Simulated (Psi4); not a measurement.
# triplet SF2 at 5 levels

Aim: a comparison of 5 runs (U-wB97X/def2-TZVP, UB2PLYP/def2-TZVP, UB3LYP/def2-TZVP, UBHLYP/def2-TZVP, UM06-L/def2-TZVP) of triplet SF2. 

The calculation is run with Psi4 1.11.

**Experimental background.**

Sulfur difluoride (SF$_2$), free molecule

Sulfur difluoride is a bent triatomic molecule with a singlet ground state, $\tilde{X}\,^1A_1$ [5]. The data below refer to the gas, except for one set of vibrational frequencies measured in a matrix.

Microwave spectroscopy gives an S–F bond length of $1.5921$ Å and an F–S–F angle of $98.20^\circ$, as compiled in a reference work [2]. A second compilation lists $158.8$ pm and $98^\circ$ [1]. The two lengths differ by about $0.4$ pm, while the angles agree to the nearest degree.

The electric dipole moment is tabulated as $3.50 \times 10^{-30}$ C m [3] and as $1.05$ D [4], which are the same value to the precision quoted.

For the vibrational fundamentals of the ground state, a compilation of gas-phase spectroscopy gives $840$ cm$^{-1}$ for the symmetric stretch $\nu_1$, $357$ cm$^{-1}$ for the bend $\nu_2$ and $809$ cm$^{-1}$ for the antisymmetric stretch $\nu_3$ [7]. Later high-resolution work on the gas places $\nu_3$ a few wavenumbers higher. Compiled values for the matrix-isolated molecule are $825.4$, $357.5$ and $799.2$ cm$^{-1}$ in the same order [6]. The matrix values of the two stretches are thus lower by about $15$ and $10$ cm$^{-1}$, whereas the bend is almost unchanged. Anharmonicity puts the observed stretching fundamentals below the corresponding harmonic frequencies, by roughly $10$ cm$^{-1}$.

Three $5p$ Rydberg states have been observed by mass-selective (3+1) resonance-enhanced multiphoton ionization of $^{32}$SF$_2$, made by a pulsed discharge through SF$_6$ and argon in a molecular beam [5]. Their 0–0 band origins, given as three-photon energies above the vibrationless level of the ground state, are $71837$ cm$^{-1}$ for $\tilde{K}(5p_1)$, $72134$ cm$^{-1}$ for $\tilde{L}(5p_2)$ and $72336$ cm$^{-1}$ for $\tilde{M}(5p_3)$ [5]. These are energies between vibrational levels, and neither vertical excitation energies nor maxima of one-photon absorption. The symmetric S–F stretch, read from the band intervals of each progression, is $915$ cm$^{-1}$ in $\tilde{K}$, $912$ cm$^{-1}$ in $\tilde{L}$ and $926$ cm$^{-1}$ in $\tilde{M}$ [5]. These three frequencies describe the excited states and are to be compared with calculations on those states, not on the ground state.

Sources

[1] a printed reference work, on bonding and geometry of period 3 fluorides
[2] a printed reference work, on gas-phase molecular structures of inorganic molecules
[3] a printed reference work, on dipole and quadrupole moments of gas molecules
[4] a printed reference work, on electric dipole moments of small molecules
[5] "Observation of the 5p Rydberg states of sulfur difluoride radical by resonance-enhanced multiphoton ionization spectroscopy" (2008, arXiv:0808.1200)
[6] a printed reference work, on vibrational frequencies of triatomic metal halide molecules
[7] a printed reference work, on vibrational frequencies of triatomic metal halides

The runs below aren't set against these values.

## Step 1: The molecule

SF2: 3 atoms, total charge 0, spin state triplet. As SMILES of the parent species, `FSF`. Geometry: relaxed at PBE0-D4/def2-TZVP. That shape belongs to the parent species and isn't relaxed for this state.

Bond lengths: F1–S2 1.590 Å, S2–F3 1.590 Å. Angles: F1–S2–F3 98.6°.

## Step 2: Energy and gradient at U-wB97X/def2-TZVP (run 1)

File input.json:

```json
{
 "schema_name": "qcschema_input",
 "schema_version": 1,
 "molecule": {
  "schema_name": "qcschema_molecule",
  "schema_version": 2,
  "symbols": ["F", "S", "F"],
  "geometry": [0.83174406, 2.10978473, 0.69050593, -1.13759623, 0.23910705, -0.59573616, 0.30583328, -2.34887288, -0.09476977],
  "molecular_charge": 0,
  "molecular_multiplicity": 3,
  "fix_symmetry": "c1"
 },
 "driver": "gradient",
 "model": {
  "method": "wb97x",
  "basis": "def2-TZVP"
 },
 "keywords": {
  "reference": "uks",
  "puream": true,
  "e_convergence": 1e-09,
  "d_convergence": 1e-08,
  "scf_type": "pk",
  "dft_radial_points": 99,
  "dft_spherical_points": 590,
  "maxiter": 100
 }
}
```

The run is started by

```
$ psi4 --qcschema input.json -n 1 --memory 2200MB
```

stdout:

```text
[...]
  Running in c1 symmetry.
[...]
  Nuclear repulsion =  113.601141045020285
[...]
  Multiplicity = 3
[...]
  Nalpha       = 18
  Nbeta        = 16
[...]
    Number of basis functions: 99
[...]
   @UKS iter   1:  -597.71740794617790   -1.56993e-01   4.66703e-03 ADIIS/DIIS
[...]
   @UKS iter  13:  -597.78216753161723   -4.54747e-12   5.17741e-09 DIIS
[...]
   @S^2 Observed:                2.006710615E+00
[...]
  @UKS Final Energy:  -597.78216753161723
   => Energetics <=
    Nuclear Repulsion Energy =            113.6011410450202845
    One-Electron Energy =               -1053.7345406144017943
    Two-Electron Energy =                 377.2006486910964895
    DFT Exchange-Correlation Energy =     -34.8494166533322840
    Empirical Dispersion Energy =           0.0000000000000000
    VV10 Nonlocal Energy =                  0.0000000000000000
    Total Energy =                       -597.7821675316172332
[...]
  -Total Gradient:
     Atom            X                  Y                   Z
    ------   -----------------  -----------------  -----------------
       1       -0.055547733818     0.011286370739     0.000000000000
       2        0.111509874816    -0.020864575461    -0.000000000000
       3       -0.055869934884     0.009560963578    -0.000000000000
[...]
```

The result, in JSON:

```text
{
 "driver": "gradient",
 "model": {
  "method": "wb97x",
  "basis": "def2-TZVP"
 },
 "success": true,
 "return_result": [-0.05554773381753243, 0.011286370739166968, 6.590555048991357e-14, 0.11150987481613647, -0.020864575460543017, -3.275847445746932e-13, -0.05586993488432135, 0.009560963577986914, -3.928842511873982e-14],
 "properties": {
  "calcinfo_nbasis": 99,
  "calcinfo_nmo": 99,
  "calcinfo_nalpha": 18,
  "calcinfo_nbeta": 16,
  "calcinfo_natom": 3,
  "nuclear_repulsion_energy": 113.60114104502028,
  "return_energy": -597.7821675316172,
  "return_gradient": [-0.05554773381753243, 0.011286370739166968, 6.590555048991357e-14, 0.11150987481613647, -0.020864575460543017, -3.275847445746932e-13, -0.05586993488432135, 0.009560963577986914, -3.928842511873982e-14],
  "scf_one_electron_energy": -1053.7345406144018,
  "scf_two_electron_energy": 377.2006486910965,
  "scf_xc_energy": -34.849416653332284,
  "scf_dipole_moment": [-0.26156472988588864, 0.04893215228049866, -3.3712506417271904e-15],
  "scf_total_energy": -597.7821675316172,
  "scf_total_gradient": [-0.05554773381753243, 0.011286370739166968, 6.590555048991357e-14, 0.11150987481613647, -0.020864575460543017, -3.275847445746932e-13, -0.05586993488432135, 0.009560963577986914, -3.928842511873982e-14],
  "scf_iterations": 13
 }
}
```

It took 64 s on 1 thread of Intel Xeon at 2.50GHz (Skylake/Cascade Lake), shared host; peak memory 0.87 GiB.

## Step 3: A single-point energy at UB2PLYP/def2-TZVP (density fitting for correlation) (run 2)

File calc.py:

```python
import psi4

psi4.set_memory('2200 MB')
psi4.set_num_threads(1)
psi4.core.set_output_file('psi4.out', False)

m = psi4.geometry("""
0 3
F      0.440140     1.116450     0.365400
S     -0.601990     0.126530    -0.315250
F      0.161840    -1.242970    -0.050150
symmetry c1
""")

options = {'basis': 'def2-TZVP', 'reference': 'uks', 'puream': True, 'e_convergence': 1e-09, 'd_convergence': 1e-08, 'scf_type': 'pk', 'dft_radial_points': 99, 'dft_spherical_points': 590, 'num_frozen_docc': 7, 'maxiter': 100}
psi4.set_options(options)

E = psi4.energy("b2plyp")
print(f'total energy {E:.8f} hartree = {E * 27.211386:.5f} eV')
```

The run is started by

```
$ python calc.py
```

psi4.out:

```text
[...]
  Running in c1 symmetry.
[...]
  Nuclear repulsion =  113.601141047721853
[...]
  Multiplicity = 3
[...]
  Nalpha       = 18
  Nbeta        = 16
[...]
    Number of basis functions: 99
[...]
   @UKS iter   1:  -597.32766939855514   -1.48043e-01   4.47697e-03 DIIS/ADIIS
[...]
   @UKS iter  13:  -597.38598919281219   -3.75167e-12   7.55362e-09 DIIS
[...]
   @S^2 Observed:                2.012419029E+00
[...]
  @UKS Final Energy:  -597.38598919281219
   => Energetics <=
    Nuclear Repulsion Energy =            113.6011410477218533
    One-Electron Energy =               -1053.6410582727100973
    Two-Electron Energy =                 364.9285609256008911
    DFT Exchange-Correlation Energy =     -22.2746328934247479
    Empirical Dispersion Energy =           0.0000000000000000
    VV10 Nonlocal Energy =                  0.0000000000000000
    Total Energy =                       -597.3859891928120760
[...]
 Multipole Moments:
 ------------------------------------------------------------------------------------
     Multipole            Electronic (a.u.)      Nuclear  (a.u.)        Total (a.u.)
 ------------------------------------------------------------------------------------
 L = 1.  Multiply by 2.5417464519 to convert [e a0] to [Debye]
 Dipole X            :          0.5644270           -0.8932284           -0.3288014
 Dipole Y            :         -0.1056250            0.1671378            0.0615128
 Dipole Z            :         -0.0000000            0.0000000           -0.0000000
 Magnitude           :                                                    0.3345059
[...]
```

Standard output:

```text
total energy -597.60146166 hartree = -16261.56405 eV
```

Run time: 27 s. Hardware: 1 thread of Intel Xeon at 2.50GHz (Skylake/Cascade Lake), shared host; peak memory 0.78 GiB.

Runs 3 to 4 aren't shown in full; the table further down has their settings and results.

## Step 4: A single-point energy at UM06-L/def2-TZVP (run 5)

File calc.py:

```python
import psi4

psi4.set_memory('2200 MB')
psi4.set_num_threads(1)
psi4.core.set_output_file('psi4.out', False)

mol = psi4.geometry("""
0 3
F      0.440140     1.116450     0.365400
S     -0.601990     0.126530    -0.315250
F      0.161840    -1.242970    -0.050150
units angstrom
symmetry c1
no_reorient
no_com
""")

options = {'reference': 'uks', 'puream': True, 'e_convergence': 1e-09, 'd_convergence': 1e-08, 'scf_type': 'pk', 'dft_radial_points': 99, 'dft_spherical_points': 590, 'maxiter': 100}
psi4.set_options(options)

E, wfn = psi4.energy("m06-l/def2-TZVP", molecule=mol, return_wfn=True)
psi4.oeprop(wfn, "MAYER_INDICES", "WIBERG_LOWDIN_INDICES", "DIPOLE", title="M06-L")
print('E =', round(E, 9))
```

The run is started by

```
$ python calc.py
```

psi4.out:

```text
[...]
  Running in c1 symmetry.
[...]
  Nuclear repulsion =  113.601141047721853
[...]
  Multiplicity = 3
[...]
  Nalpha       = 18
  Nbeta        = 16
[...]
    Number of basis functions: 99
[...]
   @UKS iter   1:  -597.73190230093451   -2.56173e-02   4.93029e-03 ADIIS/DIIS
[...]
   @UKS iter  12:  -597.78764316610534   -5.68434e-13   3.68455e-09 DIIS
[...]
   @S^2 Observed:                2.005013325E+00
[...]
  @UKS Final Energy:  -597.78764316610534
   => Energetics <=
    Nuclear Repulsion Energy =            113.6011410477218533
    One-Electron Energy =               -1053.9468149865952000
    Two-Electron Energy =                 389.1807998306965715
    DFT Exchange-Correlation Energy =     -46.6227690579286644
    Empirical Dispersion Energy =           0.0000000000000000
    VV10 Nonlocal Energy =                  0.0000000000000000
    Total Energy =                       -597.7876431661053402
[...]
 Multipole Moments:
 ------------------------------------------------------------------------------------
     Multipole            Electronic (a.u.)      Nuclear  (a.u.)        Total (a.u.)
 ------------------------------------------------------------------------------------
 L = 1.  Multiply by 2.5417464519 to convert [e a0] to [Debye]
 Dipole X            :          7.8064173           -7.9633437           -0.1569264
 Dipole Y            :         -1.6409466            1.6739194            0.0329728
 Dipole Z            :          4.0879724           -4.1701531           -0.0821808
 Magnitude           :                                                    0.1801854
[...]
```

The script printed:

```text
E = -597.787643166
```

It took 49 s on 1 thread of Intel Xeon at 2.50GHz (Skylake/Cascade Lake), shared host; peak memory 0.88 GiB.

## Step 5: All runs side by side

| run | level | task | frozen core orbitals | energy (Eh) | dipole moment (D) | HOMO energy (eV) | LUMO energy (eV) | wall time |
| --- | --- | --- | --- | --- | --- | --- | --- | --- |
| 1 | U-wB97X/def2-TZVP | gradient | 0 | -597.782168 | 0.68 | -6.96 | -1.97 | 64 s |
| 2 | UB2PLYP/def2-TZVP (density fitting for correlation) | energy | 7 | -597.601462 | – | -5.93 | -2.71 | 27 s |
| 3 | UB3LYP/def2-TZVP | gradient | 0 | -597.851033 | 0.65 | -4.39 | – | 40 s |
| 4 | UBHLYP/def2-TZVP | energy | 0 | -597.751571 | 0.85 | -5.94 | -3.18 | 23 s |
| 5 | UM06-L/def2-TZVP | energy | 0 | -597.787643 | 0.46 | -3.22 | – | 49 s |

## Step 6: Results

| quantity | value |
| --- | --- |
| run 5: total energy | -597.78764 Eh |
| run 5: dipole moment | 0.46 D |
| run 5: HOMO energy (highest over α and β) | -3.22 eV |
| run 5: ⟨S²⟩ | 2.005 |

**Reading.** Over runs 1, 3, 4, 5 the dipole moment (its size) runs from 0.46 D (UM06-L/def2-TZVP) to 0.85 D (UBHLYP/def2-TZVP). Totals of different functionals can't be ranked against each other. All runs together took 3.4 min, the longest 64 s.
